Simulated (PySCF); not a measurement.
# B3LYP/STO-6G run of NClO (nitrosyl chloride)

What is the vertical singlet–triplet gap of NClO (nitrosyl chloride) at B3LYP/STO-6G? The job is set up through a Python script.

The results are computed with PySCF 2.14.0.

19 further runs of the same task are left out: 9 that didn't finish, 10 set aside as unsound or not needed.

**What is known from experiment.**

Nitrosyl chloride is a bent triatomic molecule in which nitrogen is the central atom, bonded to oxygen and to chlorine. The properties below refer to the gas and are compiled values from reference works.

The Cl–N–O angle is 113.3° in the r0 structure, which is an effective geometry for the ground vibrational level [6]. The rotational constants of that level are A0 = 2.849 cm⁻¹, B0 = 0.191 cm⁻¹ and C0 = 0.179 cm⁻¹ [6]. Since B0 and C0 differ by only 0.012 cm⁻¹ while A0 is some fifteen times larger, the molecule is a near-prolate asymmetric top. Its total dipole moment is 1.9 D [5], and its first ionisation energy is 10.87 ± 0.01 eV [4].

The enthalpy of formation of the gas from the elements is 51.71 kJ/mol at 298.15 K [1]; a second work lists the standard value as 51.7 kJ/mol [3]. For the ideal gas at 0 K it is 12.83 ± 0.2 kcal/mol [2], or about 54 kJ/mol. The difference of about 2 kJ/mol between the two temperatures is in line with the heat contents involved, as the elements together take up slightly more heat on warming than the compound does. Zero-point motion makes the 0 K enthalpy higher, by roughly 0.7 kcal/mol, than the static energy difference between the molecule and its elements.

Sources

[1] a printed reference work, on standard thermodynamic data of inorganic substances
[2] a printed reference work, on enthalpies of formation of small gas molecules
[3] a printed reference work, on standard thermodynamic properties of inorganic substances
[4] a printed reference work, on gas-phase ionization energies and ion thermochemistry of chlorine compounds
[5] a printed reference work, on dielectric and surface properties of inorganic substances
[6] a printed reference work, on rotational constants and geometry of small molecules

The runs below aren't set against these values.

### Step 1. The system as given

NClO has 3 atoms, charge 0, and is taken as a singlet. SMILES: `O=NCl`. Geometry: relaxed at PBE0-D4/def2-TZVP.

Bond lengths: O1–N2 1.127 Å, N2–Cl3 1.944 Å. Angles: O1–N2–Cl3 113.9°.

### Step 2. The energy at B3LYP/STO-6G

job.py reads:

```python
from pyscf import gto, dft

system = gto.M(
    atom='''
O    1.000080  -0.338330   0.513880
N    0.052050  -0.599550  -0.035840
Cl  -1.052130   0.937900  -0.478040
''',
    verbose=4,
    charge=0,
    max_memory=1860,
    basis='sto-6g',
)

mf = dft.RKS(system, xc='b3lyp')
mf.grids.level = 5
mf.conv_tol = 1e-10
mf.kernel()
if not mf.converged:
    mf = mf.newton().run(mf.mo_coeff, mf.mo_occ)

energy = mf.e_tot
print(f'total energy: {energy:.8f} hartree')
```

Launch:

```console
$ OMP_NUM_THREADS=1 python job.py
```

The log of the run:

```text
PySCF version 2.14.0

[INPUT] num. atoms = 3
[INPUT] num. electrons = 32
[INPUT] charge = 0
[INPUT] spin (= nelec alpha-beta = 2S) = 0
[INPUT] symmetry False subgroup None
[INPUT] Mole.unit = angstrom
[INPUT] Symbol           X                Y                Z      unit          X                Y                Z       unit  Magmom
[INPUT]  1 O      1.000080000000  -0.338330000000   0.513880000000 AA    1.889877302655  -0.639351039724   0.971092460891 Bohr   0.0
[INPUT]  2 N      0.052050000000  -0.599550000000  -0.035840000000 AA    0.098360244784  -1.132985297983  -0.067727784304 Bohr   0.0
[INPUT]  3 Cl    -1.052130000000   0.937900000000  -0.478040000000 AA   -1.988237547439   1.772374132230  -0.903364676587 Bohr   0.0

nuclear repulsion = 86.2494625031143
number of shells = 11
number of NR pGTOs = 114
number of NR cGTOs = 19
basis = sto-6g
ecp = {}

******** <class 'pyscf.dft.rks.RKS'> ********
method = RKS
initial guess = minao
damping factor = 0
level_shift factor = 0
DIIS = <class 'pyscf.scf.diis.CDIIS'>
diis_start_cycle = 1
diis_space = 8
diis_damp = 0
SCF conv_tol = 1e-10
SCF conv_tol_grad = None
SCF max_cycles = 50
direct_scf = True
direct_scf_tol = 1e-13
XC library pyscf.dft.libxc version 7.0.0
    S. Lehtola, C. Steigemann, M. J.T. Oliveira, and M. A.L. Marques.,  SoftwareX 7, 1–5 (2018)
XC functionals = b3lyp
    P. J. Stephens, F. J. Devlin, C. F. Chabalowski, and M. J. Frisch.,  J. Phys. Chem. 98, 11623 (1994)
radial grids:
    Treutler-Ahlrichs [JCP 102, 346 (1995); DOI:10.1063/1.469408] (M4) radial grids

becke partition: Becke, JCP 88, 2547 (1988); DOI:10.1063/1.454033
pruning grids: <function nwchem_prune>
grids dens level: 5
symmetrized grids: False
atomic radii adjust function: <function treutler_atomic_radii_adjust>
small_rho_cutoff = 0
Set gradient conv threshold to 1e-05
Initial guess from minao.
tot grids = 128144
init E= -588.187347942748
  HOMO = -0.290938317356532  LUMO = -0.0795794123979865  gap/eV = 5.75137
cycle= 1 E= -587.836387450764  delta_E= 0.351  |g|= 0.495  |ddm|= 2.71
  HOMO = -0.125352831335259  LUMO = -0.114789809519414  gap/eV = 0.28743
cycle= 2 E= -585.782467333009  delta_E= 2.05  |g|= 1.78  |ddm|= 3.97
  HOMO = -0.216354058445258  LUMO = -0.0441045648831642  gap/eV = 4.68715
cycle= 3 E= -587.766629894398  delta_E= -1.98  |g|= 0.883  |ddm|= 3.77
  HOMO = -0.218254680352688  LUMO = -0.0769200517975888  gap/eV = 3.84591
cycle= 4 E= -587.971677047191  delta_E= -0.205  |g|= 0.0114  |ddm|= 0.994
  HOMO = -0.226679804860793  LUMO = -0.0675934746265214  gap/eV = 4.32896
cycle= 5 E= -587.971774804878  delta_E= -9.78e-05  |g|= 0.00352  |ddm|= 0.0428
  HOMO = -0.226822807593318  LUMO = -0.0675158066557334  gap/eV = 4.33496
cycle= 6 E= -587.971782383362  delta_E= -7.58e-06  |g|= 0.000366  |ddm|= 0.012
  HOMO = -0.226813545362786  LUMO = -0.0676107336951211  gap/eV = 4.33213
cycle= 7 E= -587.971782620858  delta_E= -2.37e-07  |g|= 0.000116  |ddm|= 0.00284
  HOMO = -0.226806813335684  LUMO = -0.067613205820516  gap/eV = 4.33188
cycle= 8 E= -587.971782628168  delta_E= -7.31e-09  |g|= 4.04e-05  |ddm|= 0.000277
  HOMO = -0.226806166137442  LUMO = -0.0676171296026801  gap/eV = 4.33175
cycle= 9 E= -587.971782629058  delta_E= -8.91e-10  |g|= 1.17e-05  |ddm|= 6.87e-05
  HOMO = -0.226805922938099  LUMO = -0.0676183070187821  gap/eV = 4.33172
cycle= 10 E= -587.97178262914  delta_E= -8.19e-11  |g|= 4.61e-07  |ddm|= 2.66e-05
  HOMO = -0.226805886452638  LUMO = -0.0676185065344211  gap/eV = 4.33171
Extra cycle  E= -587.97178262914  delta_E= 4.55e-13  |g|= 1.22e-06  |ddm|= 3.74e-06
converged SCF energy = -587.97178262914
total energy: -587.97178263 hartree
```

It took 3 s on 1 thread of Arm Neoverse V1, shared host; peak memory 0.19 GiB.

### Step 3. The triplet

run.py reads:

```python
from pyscf import gto, dft

molecule = gto.Mole()
molecule.atom = [
    ('O', (1.000080, -0.338330, 0.513880)),
    ('N', (0.052050, -0.599550, -0.035840)),
    ('Cl', (-1.052130, 0.937900, -0.478040)),
]
molecule.max_memory = 1860
molecule.verbose = 3
molecule.charge = 0
molecule.basis = 'sto-6g'
molecule.spin = 2
molecule.build()

ks = dft.UKS(molecule, xc='b3lyp')
ks.grids.level = 5
ks.conv_tol = 1e-10
ks.kernel()
if not ks.converged:
    ks = ks.newton().run(ks.mo_coeff, ks.mo_occ)

etot = ks.e_tot
print('E(%s) = %.9f' % ('B3LYP', etot))
```

Launch:

```console
$ OMP_NUM_THREADS=1 python run.py
```

The log of the run:

```text
WARN: HOMO -0.0795794123979868 >= LUMO -0.290938317356531

WARN: HOMO -0.139135797975026 >= LUMO -0.138999946634818

converged SCF energy = -587.896812540695  <S^2> = 2.006266  2S+1 = 3.0041744
E(B3LYP) = -587.896812541
```

Run time: 5.4 s. Hardware: 1 thread of Arm Neoverse V1, shared host; peak memory 0.2 GiB.

### Step 4. Summary of results

Level: B3LYP/STO-6G.

```
                                        quantity          value
                           singlet: total energy  -587.97178 Eh
                          singlet: dipole moment         2.11 D
                            singlet: HOMO energy       -6.17 eV
                            singlet: LUMO energy       -1.84 eV
                          singlet: HOMO–LUMO gap        4.33 eV
                           triplet: total energy  -587.89681 Eh
                          triplet: dipole moment         0.75 D
     triplet: HOMO energy (highest over α and β)       -3.91 eV
      triplet: LUMO energy (lowest over α and β)       -3.73 eV
                                   triplet: ⟨S²⟩          2.006
vertical energy of the triplet above the singlet       2.040 eV
```

What this shows: At this shape the triplet lies 2.04 eV (197 kJ/mol) above the singlet. In a minimal basis such a difference can be off by several eV, whatever the method. Mulliken charges (singlet) run from -0.18 on Cl3 to +0.16 on N2.
